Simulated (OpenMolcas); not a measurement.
# revTPSS/ANO-R1 (DKH3) run of Br2 (bromine)

What is the energy change on altering one bond length of Br2 (bromine) at revTPSS/ANO-R1 (DKH3)? 

The results are computed with OpenMolcas 26.06.

**What is known from experiment.**

Measured properties of the free Br₂ molecule

All values concern gaseous Br₂, and all except those from [15] are compiled in reference works. The equilibrium bond length of the ground state, from molecular spectroscopy, is 228.10 pm [2]. The rotational constants are Bₑ = 0.082107 cm⁻¹ and B₀ = 0.081948 cm⁻¹ [6]. For ⁷⁹Br₂ the harmonic wavenumber ωₑ is 325.321 cm⁻¹ from molecular spectroscopy [2] and 325.26 ± 0.1 cm⁻¹ from resonance Raman scattering of the gas [7]. Another compiled harmonic value is 323.2 cm⁻¹ [8]. The isotopologue matters at this level, since ωₑ of ⁷⁹Br⁸¹Br lies about 2 cm⁻¹ below that of ⁷⁹Br₂.

The spectroscopic dissociation energy D₀ is 1.9707 eV [2]. Spin-orbit coupling stabilises the separated atoms more than the molecule and lowers this energy by roughly 0.3 eV, which is decisive for a calculation that omits it; zero-point motion takes off a further 0.02 eV. At 298 K the bond dissociation energy is given as 46.1 kcal/mol [1] and 193 kJ/mol [3], which agree after conversion.

The formation enthalpy of the gas is 30.91 kJ/mol at 298 K, relative to liquid bromine [4], and 10.922 ± 0.03 kcal/mol at 0 K [5], where the stable element is solid. Both therefore include the cohesion of a condensed phase.

The first ionisation potential is 10.52 eV [12], and the average dipole polarizability is 7.02 × 10⁻²⁴ cm³ [11].

Two Rydberg states were reached from the ground state by (2+1) REMPI in a supersonic jet in helium, at a rotational temperature of about 25 K. The v = 1 level of [²Π₁/₂]c 5d; 0g⁺ was excited at a two-photon energy of about 81405 cm⁻¹ [15]. For the v = 2 level of [²Π₃/₂]c 6d; 0g⁺ the one-photon energy was 40666.5 cm⁻¹ [15], and the transition takes two such photons. These are energies of single vibronic levels, not vertical excitation energies.

Two other bond lengths are 2.284 Å [10] and an average length of 2.286 Å [9]; the equilibrium length above is the one to compare with a calculated energy minimum.

The electron affinity is less certain. It is given as 2.6 eV [14] and 2.53 eV [13], the latter an older value that later measurements place slightly lower.

An absorption maximum of 483 nm is given for ⁷⁹Br₂ [7]. It belongs to the ³Π(0u⁺) component and is not the maximum of the visible band as a whole, which lies near 415 nm.

Sources

[1] a printed reference work, on bond dissociation energies of gaseous molecules
[2] a printed reference work, on vibration-rotation spectra and constants of diatomic molecules
[3] a printed reference work, on chemical bond energies of small molecules
[4] a printed reference work, on standard thermodynamic data and third law
[5] a printed reference work, on enthalpies of formation of small gas molecules
[6] a printed reference work, on rotational constants and moments of inertia of molecules
[7] a printed reference work, on resonance Raman spectroscopy of diatomic species
[8] a printed reference work, on vibrational spectra and constants of diatomic molecules
[9] a printed reference work, on bond lengths and bond energies of small molecules
[10] a printed reference work, on preparation and properties of halogen fluorides
[11] a printed reference work, on average electric dipole polarizabilities of molecules
[12] a printed reference work, on ionic radii, ionisation potentials and electron affinities
[13] a printed reference work, on electron affinities and ionization energies of molecules
[14] a printed reference work, on molecular dipole moments, polarizabilities and electron affinities
[15] "Predissociation Dynamics of Br2 in the [2Π1/2]c5d; 0g+ and [2Π3/2]c6d; 0g+ Rydberg States by Velocity Map Imaging Study" (2022, doi:10.1021/acsomega.2c02921)

This is context; the session makes no direct comparison.

**1. The molecule**

The species is Br2 (2 atoms), meant as a singlet with charge 0. As SMILES, `BrBr`. The shape is that of a PBE0-D4/def2-TZVP optimisation.

Bond lengths: Br1–Br2 2.281 Å.

**2. The energy at revTPSS/ANO-R1 (DKH3)**

Contents of job.inp:

```
&GATEWAY
 COORD
 2
 bohr
 Br     1.83866572    -0.61489798     0.94206627
 Br    -1.83866572     0.61489798    -0.94206627
 BASIS=ANO-R1
 GROUP=NoSym

&SEWARD
 RELATIVISTIC=R03O02
 EXPERT

&SCF
 KSDFT=2
 1.0 MGGA_X_REVTPSS
 1.0 MGGA_C_REVTPSS
 PRORBITALS=0
```

Command:

```bash
export MOLCAS_MEM=1860
pymolcas job.inp > job.log
```

The program printed (excerpt; [...] marks lines left out):

```text
--- Start Module: gateway ---
[...]
--- Stop Module: gateway /rc=_RC_ALL_IS_WELL_ ---
--- Start Module: seward ---
[...]
 ###    WARNING:  EXPERT option is ON!                                       ###
 ###############################################################################
               SEWARD will generate:
[...]
      Basis functions           78
--- Stop Module: seward /rc=_RC_ALL_IS_WELL_ ---
[...]
--- Start Module: scf ---
[...]
       Convergence after  12 Iterations
[...]
::    Total KS-DFT energy                           -5211.0982281078
[...]
      Total spin, S                                     0.0000000000
[...]
      Total electronic charge=   70.000000
      Total            charge=   -0.000000
[...]
      Dipole Moment (debye):
      Origin of the operator (angstrom)=   -0.0000   -0.0000    0.0000
                   X= -2.0514E-09               Y=  7.0408E-10               Z= -1.0683E-09           Total=  2.4177E-09
      Quadrupole Moment (debye*angstrom):
[...]
--- Stop Module: scf /rc=_RC_ALL_IS_WELL_ ---
[...]
```

It took 15 s on 1 thread of Arm Neoverse V2, shared host; peak memory 0.49 GiB.

**3. The distorted shape**

Contents of job.inp:

```
&GATEWAY
Coord
2
bohr
Br     2.20633651    -0.73785679     1.13044740
Br    -1.83866572     0.61489798    -0.94206627
Basis
ANO-R1
Group
NoSym
&SEWARD
Relativistic
R03O02
Expert
&SCF
KSDFT
2
1.0 MGGA_X_REVTPSS
1.0 MGGA_C_REVTPSS
PrOrbitals
0
```

Command:

```bash
export MOLCAS_MEM=1860
pymolcas job.inp > job.log
```

The program printed (excerpt; [...] marks lines left out):

```text
--- Start Module: gateway ---
[...]
--- Stop Module: gateway /rc=_RC_ALL_IS_WELL_ ---
--- Start Module: seward ---
[...]
 ###    WARNING:  EXPERT option is ON!                                       ###
 ###############################################################################
               SEWARD will generate:
[...]
      Basis functions           78
--- Stop Module: seward /rc=_RC_ALL_IS_WELL_ ---
[...]
--- Start Module: scf ---
[...]
       Convergence after  11 Iterations
[...]
::    Total KS-DFT energy                           -5211.0912385067
[...]
      Total spin, S                                     0.0000000000
[...]
      Total electronic charge=   70.000000
      Total            charge=   -0.000000
[...]
      Dipole Moment (debye):
      Origin of the operator (angstrom)=    0.0973   -0.0325    0.0498
                   X= -5.8178E-08               Y=  1.9426E-08               Z= -2.9764E-08           Total=  6.8175E-08
      Quadrupole Moment (debye*angstrom):
[...]
--- Stop Module: scf /rc=_RC_ALL_IS_WELL_ ---
[...]
```

Wall time 14 s (1 thread of Arm Neoverse V2, shared host); peak memory 0.49 GiB.

**4. Summary of results**

At revTPSS/ANO-R1 (DKH3):

```
                                                           quantity           value
                                          first shape: total energy  -5211.09823 Eh
                                         first shape: dipole moment          0.00 D
                                           first shape: HOMO energy        -6.71 eV
                                           first shape: LUMO energy        -4.21 eV
                                         first shape: HOMO–LUMO gap         2.50 eV
                                      distorted shape: total energy  -5211.09124 Eh
                                     distorted shape: dipole moment          0.00 D
                                       distorted shape: HOMO energy        -7.04 eV
                                       distorted shape: LUMO energy        -5.46 eV
                                     distorted shape: HOMO–LUMO gap         1.58 eV
energy change with the Br1–Br2 bond stretched from 2.281 to 2.509 Å        0.190 eV
```

In words: With the Br1–Br2 bond stretched from 2.281 to 2.509 Å the energy rises by 0.19 eV (18.4 kJ/mol). The first shape isn't relaxed at this level, so the change isn't measured from a minimum.
